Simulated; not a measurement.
# CH₃F (singlet): PBE, r2SCAN, PBE0, B3LYP, BHLYP, wB97M-V over vertical spin and charge gaps and displaced geometries, cc-pVDZ, part 2 of 3

Gaussian basis; cc-pVDZ, all electrons in the functionals.

## (14) PBE0, charge 1, doublet

in.yaml

```yaml
crystal:
  periodic: [false, false, false]
  atoms:
    - {symbol: C, position_ang: [-0.736572, -0.007618, 0.003592]}
    - {symbol: F, position_ang: [0.639728, 0.006617, -0.003120]}
    - {symbol: H, position_ang: [-1.104340, 1.020951, 0.007133]}
    - {symbol: H, position_ang: [-1.083963, -0.528956, 0.898437]}
    - {symbol: H, position_ang: [-1.092714, -0.525930, -0.889569]}
basis:
  gaussian: {orbitals: cc-pVDZ}
total_charge: 1
magnetization: {spin_polarized: true, initial_magnetization: 1}
hamiltonian: {xc: {name: PBE0}}
output: {forces: true, orbitals: {seedname: orbitals}}
```

On the command line:

```console
dft run in.yaml --threads 1 --pin off --events-out ev --progress --plain --max-ram 2393MiB
```

The program printed, shortened:

```text
Functional definition: PBE0
  name "PBE0"
  cite "Adamo & Barone, J. Chem. Phys. 110, 6158 (1999) doi:10.1063/1.478522"
  cite "Perdew, Burke & Ernzerhof, Phys. Rev. Lett. 77, 3865 (1996) doi:10.1103/PhysRevLett.77.3865"
  parent pbe
[...]
386 factors; integrals over basis functions are off by at most 1.2e-3 eV
[...]
mean field -3785.81599995 eV, -139.1261718800 hartree, gradient 1.3e-8 eV, S^2 0.753848; 5 other end points of the search recorded, 0 dependent functions left out
[...]
WARN: the results are in doubt because the forces break the atoms' symmetry
[...]
Atom 1 at     0.639728     0.006617    -0.003120 Å, force    -1.956832    -0.205831    -0.313156 eV/Å
Atom 2 at    -1.104340     1.020951     0.007133 Å, force    -0.060942     0.853161    -1.086688 eV/Å
Atom 3 at    -1.083963    -0.528956     0.898437 Å, force    -0.031739    -1.369314     0.191375 eV/Å
Atom 4 at    -1.092714    -0.525930    -0.889569 Å, force    -0.632420    -1.053406    -1.817250 eV/Å
Dipole moment:    -0.617555    -0.045756    -0.065441 e Å
In doubt: the forces break the atoms' symmetry
```

Run time: 4.3 s. Hardware: 1 thread of Arm Neoverse V2, shared host.

From the report: ⟨S²⟩ of the determinant 0.754 (pure doublet: 0.75). The program marks this result as in doubt; its last lines say why.

From charge 0, singlet: +12.739 eV.

## (15) PBE0, displaced geometry v1

in.yaml

```yaml
crystal:
  periodic: [false, false, false]
  atoms:
    - {symbol: C, position_ang: [-0.732951, 0.000799, 0.014355]}
    - {symbol: F, position_ang: [0.642516, -0.001108, -0.003510]}
    - {symbol: H, position_ang: [-1.053588, 1.072536, -0.035870]}
    - {symbol: H, position_ang: [-1.135988, -0.540186, 0.885236]}
    - {symbol: H, position_ang: [-1.187124, -0.520980, -0.954259]}
basis:
  gaussian: {orbitals: cc-pVDZ}
hamiltonian: {xc: {name: PBE0}}
output: {orbitals: {seedname: orbitals}}
```

Launched as before.

The program printed, shortened:

```text
Functional definition: PBE0
  name "PBE0"
  cite "Adamo & Barone, J. Chem. Phys. 110, 6158 (1999) doi:10.1063/1.478522"
  cite "Perdew, Burke & Ernzerhof, Phys. Rev. Lett. 77, 3865 (1996) doi:10.1103/PhysRevLett.77.3865"
  parent pbe
[...]
499 factors; their error is unknown
[...]
mean field -3798.41965660 eV, -139.5893477188 hartree, gradient 1.9e-5 eV, S^2 0.000000; 0 other end points of the search recorded, 0 dependent functions left out
reference -3798.41967115 eV, -139.5893482535 hartree; 9, 9 occupied and 34, 34 virtual orbitals, 499 factors
Total energy: -3798.41967115 eV, -139.5893482535 hartree
```

Run time: 0.45 s. Hardware: 1 thread of Arm Neoverse V2, shared host.

From charge 0, singlet: +0.136 eV.

## (16) PBE0, displaced geometry v2

in.yaml

```yaml
crystal:
  periodic: [false, false, false]
  atoms:
    - {symbol: C, position_ang: [-0.638562, -0.006316, -0.001215]}
    - {symbol: F, position_ang: [0.572863, 0.016293, 0.003667]}
    - {symbol: H, position_ang: [-1.094584, 0.998203, 0.005740]}
    - {symbol: H, position_ang: [-0.991099, -0.606973, 0.915258]}
    - {symbol: H, position_ang: [-1.102908, -0.623080, -0.975632]}
basis:
  gaussian: {orbitals: cc-pVDZ}
hamiltonian: {xc: {name: PBE0}}
output: {forces: true, orbitals: {seedname: orbitals}}
```

Same command.

The program printed, shortened:

```text
Functional definition: PBE0
  name "PBE0"
  cite "Adamo & Barone, J. Chem. Phys. 110, 6158 (1999) doi:10.1063/1.478522"
  cite "Perdew, Burke & Ernzerhof, Phys. Rev. Lett. 77, 3865 (1996) doi:10.1103/PhysRevLett.77.3865"
  parent pbe
[...]
386 factors; integrals over basis functions are off by at most 1.1e-3 eV
[...]
Atom 1 at     0.572863     0.016293     0.003667 Å, force     9.418285     0.444396    -0.391868 eV/Å
Atom 2 at    -1.094584     0.998203     0.005740 Å, force    -0.220062     0.081823    -0.001157 eV/Å
Atom 3 at    -0.991099    -0.606973     0.915258 Å, force    -0.248114     0.754852    -0.909563 eV/Å
Atom 4 at    -1.102908    -0.623080    -0.975632 Å, force     0.963371     1.482053     2.084932 eV/Å
Dipole moment:    -0.167976     0.022973     0.019164 e Å
```

It took 0.54 s on 1 thread of Arm Neoverse V2, shared host.

From charge 0, singlet: +0.907 eV.

## (17) B3LYP, charge 0, singlet

in.yaml

```yaml
crystal:
  periodic: [false, false, false]
  atoms:
    - {symbol: C, position_ang: [-0.736572, -0.007618, 0.003592]}
    - {symbol: F, position_ang: [0.639728, 0.006617, -0.003120]}
    - {symbol: H, position_ang: [-1.104340, 1.020951, 0.007133]}
    - {symbol: H, position_ang: [-1.083963, -0.528956, 0.898437]}
    - {symbol: H, position_ang: [-1.092714, -0.525930, -0.889569]}
basis:
  gaussian: {orbitals: cc-pVDZ}
hamiltonian: {xc: {name: B3LYP}}
```

Same command.

The program printed, shortened:

```text
Functional definition: B3LYP
  name "B3LYP"
  cite "Stephens, Devlin, Chabalowski & Frisch, J. Phys. Chem. 98, 11623 (1994) doi:10.1021/j100096a001"
  cite "Becke, Phys. Rev. A 38, 3098 (1988) doi:10.1103/PhysRevA.38.3098"
  cite "Lee, Yang & Parr, Phys. Rev. B 37, 785 (1988) doi:10.1103/PhysRevB.37.785"
  cite "Vosko, Wilk & Nusair, Can. J. Phys. 58, 1200 (1980) doi:10.1139/p80-159"
[...]
490 factors; their error is unknown
[...]
mean field -3802.55732305 eV, -139.7414041563 hartree, gradient 8.3e-5 eV, S^2 0.000000; 0 other end points of the search recorded, 0 dependent functions left out
reference -3802.55745868 eV, -139.7414091406 hartree; 9, 9 occupied and 34, 34 virtual orbitals, 490 factors
Total energy: -3802.55745868 eV, -139.7414091406 hartree
```

It took 0.42 s on 1 thread of Arm Neoverse V2, shared host.

## (18) B3LYP, charge 0, triplet

in.yaml: that of step 17 with these lines changed.

```diff
@@ -10,2 +10,3 @@
   gaussian: {orbitals: cc-pVDZ}
+magnetization: {spin_polarized: true, initial_magnetization: 2}
 hamiltonian: {xc: {name: B3LYP}}
```

Launched as before.

The program printed, shortened:

```text
Functional definition: B3LYP
  name "B3LYP"
  cite "Stephens, Devlin, Chabalowski & Frisch, J. Phys. Chem. 98, 11623 (1994) doi:10.1021/j100096a001"
  cite "Becke, Phys. Rev. A 38, 3098 (1988) doi:10.1103/PhysRevA.38.3098"
  cite "Lee, Yang & Parr, Phys. Rev. B 37, 785 (1988) doi:10.1103/PhysRevB.37.785"
  cite "Vosko, Wilk & Nusair, Can. J. Phys. 58, 1200 (1980) doi:10.1139/p80-159"
[...]
386 factors; integrals over basis functions are off by at most 1.2e-3 eV
[...]
a density is far from that of the atoms, so the factors are made again for it
426 factors; integrals over basis functions are off by at most 9.3e-4 eV
[...]
mean field -3792.88522770 eV, -139.3859612079 hartree, gradient 7.3e-6 eV, S^2 2.003304; 9 other end points of the search recorded, 0 dependent functions left out
reference -3792.88540712 eV, -139.3859678017 hartree; 10, 8 occupied and 33, 35 virtual orbitals, 426 factors
Total energy: -3792.88540712 eV, -139.3859678017 hartree
```

Run time: 13 s. Hardware: 1 thread of Arm Neoverse V2, shared host.

From the report: ⟨S²⟩ of the determinant 2.003 (pure triplet: 2.00).

From charge 0, singlet: +9.672 eV.

## (19) B3LYP, charge 1, doublet

in.yaml: that of step 18 with these lines changed.

```diff
@@ -10,3 +10,4 @@
   gaussian: {orbitals: cc-pVDZ}
-magnetization: {spin_polarized: true, initial_magnetization: 2}
+total_charge: 1
+magnetization: {spin_polarized: true, initial_magnetization: 1}
 hamiltonian: {xc: {name: B3LYP}}
```

Same command.

The program printed, shortened:

```text
Functional definition: B3LYP
  name "B3LYP"
  cite "Stephens, Devlin, Chabalowski & Frisch, J. Phys. Chem. 98, 11623 (1994) doi:10.1021/j100096a001"
  cite "Becke, Phys. Rev. A 38, 3098 (1988) doi:10.1103/PhysRevA.38.3098"
  cite "Lee, Yang & Parr, Phys. Rev. B 37, 785 (1988) doi:10.1103/PhysRevB.37.785"
  cite "Vosko, Wilk & Nusair, Can. J. Phys. 58, 1200 (1980) doi:10.1139/p80-159"
[...]
386 factors; integrals over basis functions are off by at most 1.2e-3 eV
[...]
mean field -3789.81593921 eV, -139.2731669364 hartree, gradient 1.2e-6 eV, S^2 0.753377; 3 other end points of the search recorded, 0 dependent functions left out
reference -3789.81606324 eV, -139.2731714945 hartree; 9, 8 occupied and 34, 35 virtual orbitals, 386 factors
Total energy: -3789.81606324 eV, -139.2731714945 hartree
```

Run time: 3.5 s. Hardware: 1 thread of Arm Neoverse V2, shared host.

From the report: ⟨S²⟩ of the determinant 0.753 (pure doublet: 0.75).

From charge 0, singlet: +12.741 eV.

## (20) B3LYP, displaced geometry v1

in.yaml

```yaml
crystal:
  periodic: [false, false, false]
  atoms:
    - {symbol: C, position_ang: [-0.732951, 0.000799, 0.014355]}
    - {symbol: F, position_ang: [0.642516, -0.001108, -0.003510]}
    - {symbol: H, position_ang: [-1.053588, 1.072536, -0.035870]}
    - {symbol: H, position_ang: [-1.135988, -0.540186, 0.885236]}
    - {symbol: H, position_ang: [-1.187124, -0.520980, -0.954259]}
basis:
  gaussian: {orbitals: cc-pVDZ}
hamiltonian: {xc: {name: B3LYP}}
```

Launched as before.

The program printed, shortened:

```text
Functional definition: B3LYP
  name "B3LYP"
  cite "Stephens, Devlin, Chabalowski & Frisch, J. Phys. Chem. 98, 11623 (1994) doi:10.1021/j100096a001"
  cite "Becke, Phys. Rev. A 38, 3098 (1988) doi:10.1103/PhysRevA.38.3098"
  cite "Lee, Yang & Parr, Phys. Rev. B 37, 785 (1988) doi:10.1103/PhysRevB.37.785"
  cite "Vosko, Wilk & Nusair, Can. J. Phys. 58, 1200 (1980) doi:10.1139/p80-159"
[...]
490 factors; their error is unknown
[...]
mean field -3802.43218200 eV, -139.7368053073 hartree, gradient 2.4e-5 eV, S^2 0.000000; 0 other end points of the search recorded, 0 dependent functions left out
reference -3802.43231773 eV, -139.7368102953 hartree; 9, 9 occupied and 34, 34 virtual orbitals, 490 factors
Total energy: -3802.43231773 eV, -139.7368102953 hartree
```

Run time: 0.45 s. Hardware: 1 thread of Arm Neoverse V2, shared host.

From charge 0, singlet: +0.125 eV.

## (21) B3LYP, displaced geometry v2

in.yaml

```yaml
crystal:
  periodic: [false, false, false]
  atoms:
    - {symbol: C, position_ang: [-0.638562, -0.006316, -0.001215]}
    - {symbol: F, position_ang: [0.572863, 0.016293, 0.003667]}
    - {symbol: H, position_ang: [-1.094584, 0.998203, 0.005740]}
    - {symbol: H, position_ang: [-0.991099, -0.606973, 0.915258]}
    - {symbol: H, position_ang: [-1.102908, -0.623080, -0.975632]}
basis:
  gaussian: {orbitals: cc-pVDZ}
hamiltonian: {xc: {name: B3LYP}}
```

Launched as before.

The program printed, shortened:

```text
Functional definition: B3LYP
  name "B3LYP"
  cite "Stephens, Devlin, Chabalowski & Frisch, J. Phys. Chem. 98, 11623 (1994) doi:10.1021/j100096a001"
  cite "Becke, Phys. Rev. A 38, 3098 (1988) doi:10.1103/PhysRevA.38.3098"
  cite "Lee, Yang & Parr, Phys. Rev. B 37, 785 (1988) doi:10.1103/PhysRevB.37.785"
  cite "Vosko, Wilk & Nusair, Can. J. Phys. 58, 1200 (1980) doi:10.1139/p80-159"
[...]
490 factors; their error is unknown
[...]
mean field -3801.61809283 eV, -139.7068880820 hartree, gradient 2.6e-5 eV, S^2 0.000000; 0 other end points of the search recorded, 0 dependent functions left out
reference -3801.61822849 eV, -139.7068930676 hartree; 9, 9 occupied and 34, 34 virtual orbitals, 490 factors
Total energy: -3801.61822849 eV, -139.7068930676 hartree
```

Run time: 0.45 s. Hardware: 1 thread of Arm Neoverse V2, shared host.

From charge 0, singlet: +0.939 eV.

## (22) BHLYP, charge 0, singlet

in.yaml

```yaml
crystal:
  periodic: [false, false, false]
  atoms:
    - {symbol: C, position_ang: [-0.736572, -0.007618, 0.003592]}
    - {symbol: F, position_ang: [0.639728, 0.006617, -0.003120]}
    - {symbol: H, position_ang: [-1.104340, 1.020951, 0.007133]}
    - {symbol: H, position_ang: [-1.083963, -0.528956, 0.898437]}
    - {symbol: H, position_ang: [-1.092714, -0.525930, -0.889569]}
basis:
  gaussian: {orbitals: cc-pVDZ}
hamiltonian: {xc: {name: BHLYP}}
```

Same command.

The program printed, shortened:

```text
Functional definition: BHLYP
  name "BHLYP"
  cite "Becke, J. Chem. Phys. 98, 1372 (1993) doi:10.1063/1.464304"
  cite "Becke, Phys. Rev. A 38, 3098 (1988) doi:10.1103/PhysRevA.38.3098"
  cite "Lee, Yang & Parr, Phys. Rev. B 37, 785 (1988) doi:10.1103/PhysRevB.37.785"
[...]
386 factors; integrals over basis functions are off by at most 1.2e-3 eV
[...]
mean field -3800.81000174 eV, -139.6771912825 hartree, gradient 1.1e-5 eV, S^2 0.000000; 0 other end points of the search recorded, 0 dependent functions left out
reference -3800.81009797 eV, -139.6771948188 hartree; 9, 9 occupied and 34, 34 virtual orbitals, 386 factors
Total energy: -3800.81009797 eV, -139.6771948188 hartree
```

Wall time 0.45 s (1 thread of Arm Neoverse V2, shared host).

## (23) BHLYP, charge 0, triplet

in.yaml: that of step 22 with these lines changed.

```diff
@@ -10,2 +10,3 @@
   gaussian: {orbitals: cc-pVDZ}
+magnetization: {spin_polarized: true, initial_magnetization: 2}
 hamiltonian: {xc: {name: BHLYP}}
```

The command is unchanged.

The program printed, shortened:

```text
Functional definition: BHLYP
  name "BHLYP"
  cite "Becke, J. Chem. Phys. 98, 1372 (1993) doi:10.1063/1.464304"
  cite "Becke, Phys. Rev. A 38, 3098 (1988) doi:10.1103/PhysRevA.38.3098"
  cite "Lee, Yang & Parr, Phys. Rev. B 37, 785 (1988) doi:10.1103/PhysRevB.37.785"
[...]
386 factors; integrals over basis functions are off by at most 1.2e-3 eV
[...]
mean field -3790.63676983 eV, -139.3033319055 hartree, gradient 1.6e-6 eV, S^2 2.006950; 9 other end points of the search recorded, 0 dependent functions left out
reference -3790.63688019 eV, -139.3033359609 hartree; 10, 8 occupied and 33, 35 virtual orbitals, 386 factors
Total energy: -3790.63688019 eV, -139.3033359609 hartree
```

It took 9.5 s on 1 thread of Arm Neoverse V2, shared host.

From the report: ⟨S²⟩ of the determinant 2.007 (pure triplet: 2.00).

From charge 0, singlet: +10.173 eV.

## (24) BHLYP, charge 1, doublet

in.yaml: that of step 23 with these lines changed.

```diff
@@ -10,3 +10,4 @@
   gaussian: {orbitals: cc-pVDZ}
-magnetization: {spin_polarized: true, initial_magnetization: 2}
+total_charge: 1
+magnetization: {spin_polarized: true, initial_magnetization: 1}
 hamiltonian: {xc: {name: BHLYP}}
```

The command is unchanged.

The program printed, shortened:

```text
Functional definition: BHLYP
  name "BHLYP"
  cite "Becke, J. Chem. Phys. 98, 1372 (1993) doi:10.1063/1.464304"
  cite "Becke, Phys. Rev. A 38, 3098 (1988) doi:10.1103/PhysRevA.38.3098"
  cite "Lee, Yang & Parr, Phys. Rev. B 37, 785 (1988) doi:10.1103/PhysRevB.37.785"
[...]
386 factors; integrals over basis functions are off by at most 1.2e-3 eV
[...]
mean field -3787.84181301 eV, -139.2006191366 hartree, gradient 6.8e-6 eV, S^2 0.757263; 4 other end points of the search recorded, 0 dependent functions left out
reference -3787.84189760 eV, -139.2006222452 hartree; 9, 8 occupied and 34, 35 virtual orbitals, 386 factors
Total energy: -3787.84189760 eV, -139.2006222452 hartree
```

Run time: 7.5 s. Hardware: 1 thread of Arm Neoverse V2, shared host.

From the report: ⟨S²⟩ of the determinant 0.757 (pure doublet: 0.75).

From charge 0, singlet: +12.968 eV.

## (25) wB97M-V, charge 0, singlet

in.yaml: that of step 24 with these lines changed.

```diff
@@ -10,4 +10,3 @@
   gaussian: {orbitals: cc-pVDZ}
-total_charge: 1
-magnetization: {spin_polarized: true, initial_magnetization: 1}
-hamiltonian: {xc: {name: BHLYP}}
+hamiltonian: {xc: {name: wB97M-V}}
+output: {forces: true, orbitals: {seedname: orbitals}}
```

The command is unchanged.

The program printed, shortened:

```text
Functional definition: wB97M-V
  name "wB97M-V"
  cite "Mardirossian & Head-Gordon, J. Chem. Phys. 144, 214110 (2016) doi:10.1063/1.4952647"
  cite "Becke, J. Chem. Phys. 107, 8554 (1997) doi:10.1063/1.475007"
  cite "Vydrov & Van Voorhis, J. Chem. Phys. 133, 244103 (2010) doi:10.1063/1.3521275"
  # Of w^i u^j: cxij and so on, Table III.
[...]
  gx(w, u) = 1 - cx + cx01*u + cx10*w
[...]
Atom 1 at     0.639728     0.006617    -0.003120 Å, force     0.267675     0.002729    -0.001305 eV/Å
Atom 2 at    -1.104340     1.020951     0.007133 Å, force    -0.168603     0.250508     0.001249 eV/Å
Atom 3 at    -1.083963    -0.528956     0.898437 Å, force    -0.163534    -0.128143     0.218966 eV/Å
Atom 4 at    -1.092714    -0.525930    -0.889569 Å, force    -0.165671    -0.127403    -0.217787 eV/Å
Dipole moment:    -0.355997    -0.003683     0.001736 e Å
```

Wall time 2.2 s (1 thread of Arm Neoverse V2, shared host).

## (26) wB97M-V, charge 0, triplet

in.yaml: that of step 25 with these lines changed.

```diff
@@ -10,3 +10,4 @@
   gaussian: {orbitals: cc-pVDZ}
+magnetization: {spin_polarized: true, initial_magnetization: 2}
 hamiltonian: {xc: {name: wB97M-V}}
-output: {forces: true, orbitals: {seedname: orbitals}}
+output: {orbitals: {seedname: orbitals}}
```

The command is unchanged.

The program printed, shortened:

```text
Functional definition: wB97M-V
  name "wB97M-V"
  cite "Mardirossian & Head-Gordon, J. Chem. Phys. 144, 214110 (2016) doi:10.1063/1.4952647"
  cite "Becke, J. Chem. Phys. 107, 8554 (1997) doi:10.1063/1.475007"
  cite "Vydrov & Van Voorhis, J. Chem. Phys. 133, 244103 (2010) doi:10.1063/1.3521275"
  # Of w^i u^j: cxij and so on, Table III.
[...]
  gx(w, u) = 1 - cx + cx01*u + cx10*w
[...]
386 factors; integrals over basis functions are off by at most 1.2e-3 eV
121 factors; integrals over basis functions are off by at most 6.1e-6 eV
[...]
mean field -3791.01878261 eV, -139.3173706162 hartree, gradient 8.9e-6 eV, S^2 2.003388; 6 other end points of the search recorded, 0 dependent functions left out
reference -3791.01880774 eV, -139.3173715396 hartree; 10, 8 occupied and 33, 35 virtual orbitals, 386 factors
Total energy: -3791.01880774 eV, -139.3173715396 hartree
```

It took 19 s on 1 thread of Arm Neoverse V2, shared host.

From the report: ⟨S²⟩ of the determinant 2.003 (pure triplet: 2.00).

From charge 0, singlet: +9.945 eV.

## (27) wB97M-V, charge 1, doublet

in.yaml: that of step 26 with these lines changed.

```diff
@@ -10,4 +10,5 @@
   gaussian: {orbitals: cc-pVDZ}
-magnetization: {spin_polarized: true, initial_magnetization: 2}
+total_charge: 1
+magnetization: {spin_polarized: true, initial_magnetization: 1}
 hamiltonian: {xc: {name: wB97M-V}}
-output: {orbitals: {seedname: orbitals}}
+output: {forces: true, orbitals: {seedname: orbitals}}
```

The command is unchanged.

The program printed:

```text
Functional definition: wB97M-V
  name "wB97M-V"
  cite "Mardirossian & Head-Gordon, J. Chem. Phys. 144, 214110 (2016) doi:10.1063/1.4952647"
  cite "Becke, J. Chem. Phys. 107, 8554 (1997) doi:10.1063/1.475007"
  cite "Vydrov & Van Voorhis, J. Chem. Phys. 133, 244103 (2010) doi:10.1063/1.3521275"
  # Of w^i u^j: cxij and so on, Table III.
  parameter omega = 0.3/bohr
  parameter cx = 0.15
  parameter cx01 = 1.007
  parameter cx10 = 0.259
  parameter css00 = 0.443
  parameter css04 = -1.437
  parameter css10 = -4.535
  parameter css20 = -3.390
  parameter css43 = 4.278
  parameter cos00 = 1.000
  parameter cos10 = 1.358
  parameter cos20 = 2.924
  parameter cos21 = -8.812
  parameter cos60 = -1.390
  parameter cos61 = 9.142
  parameter b = 6.0
  parameter c = 0.01
  gx(w, u) = 1 - cx + cx01*u + cx10*w
  gss(w, u) = css00 + css04*u^4 + css10*w + css20*w^2 + css43*w^4*u^3
  gos(w, u) = cos00 + cos10*w + (cos20 + cos21*u)*w^2 + (cos60 + cos61*u)*w^6
  exchange = spin_sum(e_x_unif_sr(omega)*gx(b97_w, b97_u_x)) + cx*exact_x_sr(omega) + exact_x_lr(omega)
  correlation = spin_sum(e_c_pw_mod_same_spin*gss(b97_w, b97_u_same))
      + integral(e_c_pw_mod_opposite_spin*gos(b97_w_opposite, b97_u_opposite)) + vv10(b, c)
386 factors; integrals over basis functions are off by at most 1.2e-3 eV
121 factors; integrals over basis functions are off by at most 6.1e-6 eV
mean field evaluation 1: about -3782.3976 eV, gradient 3.9e1 eV
mean field evaluation 2: about -3778.5292 eV, gradient 5.6e1 eV
mean field evaluation 4: about -3788.0343 eV, gradient 2.7e0 eV
mean field evaluation 8: about -3788.1571 eV, gradient 9.3e-2 eV
mean field evaluation 16: about -3788.1573 eV, gradient 4.7e-5 eV
mean field evaluation 32: about -3788.1609 eV, gradient 2.6e-5 eV
mean field evaluation 64: about -3788.1609 eV, gradient 2.6e-6 eV
mean field -3788.16094790 eV, -139.2123471275 hartree, gradient 4.6e-8 eV, S^2 0.753075; 4 other end points of the search recorded, 0 dependent functions left out
the calculation of the forces begins
reference -3788.16096881 eV, -139.2123478961 hartree; 9, 8 occupied and 34, 35 virtual orbitals, 386 factors
WARN: the results are in doubt because the forces break the atoms' symmetry
Total energy: -3788.16096881 eV, -139.2123478961 hartree
Atom 0 at    -0.736572    -0.007618     0.003592 Å, force     2.469837     1.777645    -3.033430 eV/Å
Atom 1 at     0.639728     0.006617    -0.003120 Å, force    -1.845973    -0.206990     0.332934 eV/Å
Atom 2 at    -1.104340     1.020951     0.007133 Å, force    -0.027778     0.813782     1.075254 eV/Å
Atom 3 at    -1.083963    -0.528956     0.898437 Å, force    -0.584455    -1.046454     1.797267 eV/Å
Atom 4 at    -1.092714    -0.525930    -0.889569 Å, force    -0.011631    -1.337983    -0.172025 eV/Å
Dipole moment:    -0.612245    -0.046108     0.071571 e Å
In doubt: the forces break the atoms' symmetry
```

Run time: 30 s. Hardware: 1 thread of Arm Neoverse V2, shared host.

From the report: ⟨S²⟩ of the determinant 0.753 (pure doublet: 0.75). Mind the lines of doubt at the end of the log.

From charge 0, singlet: +12.803 eV.

(Continued in part 3 of 3.)
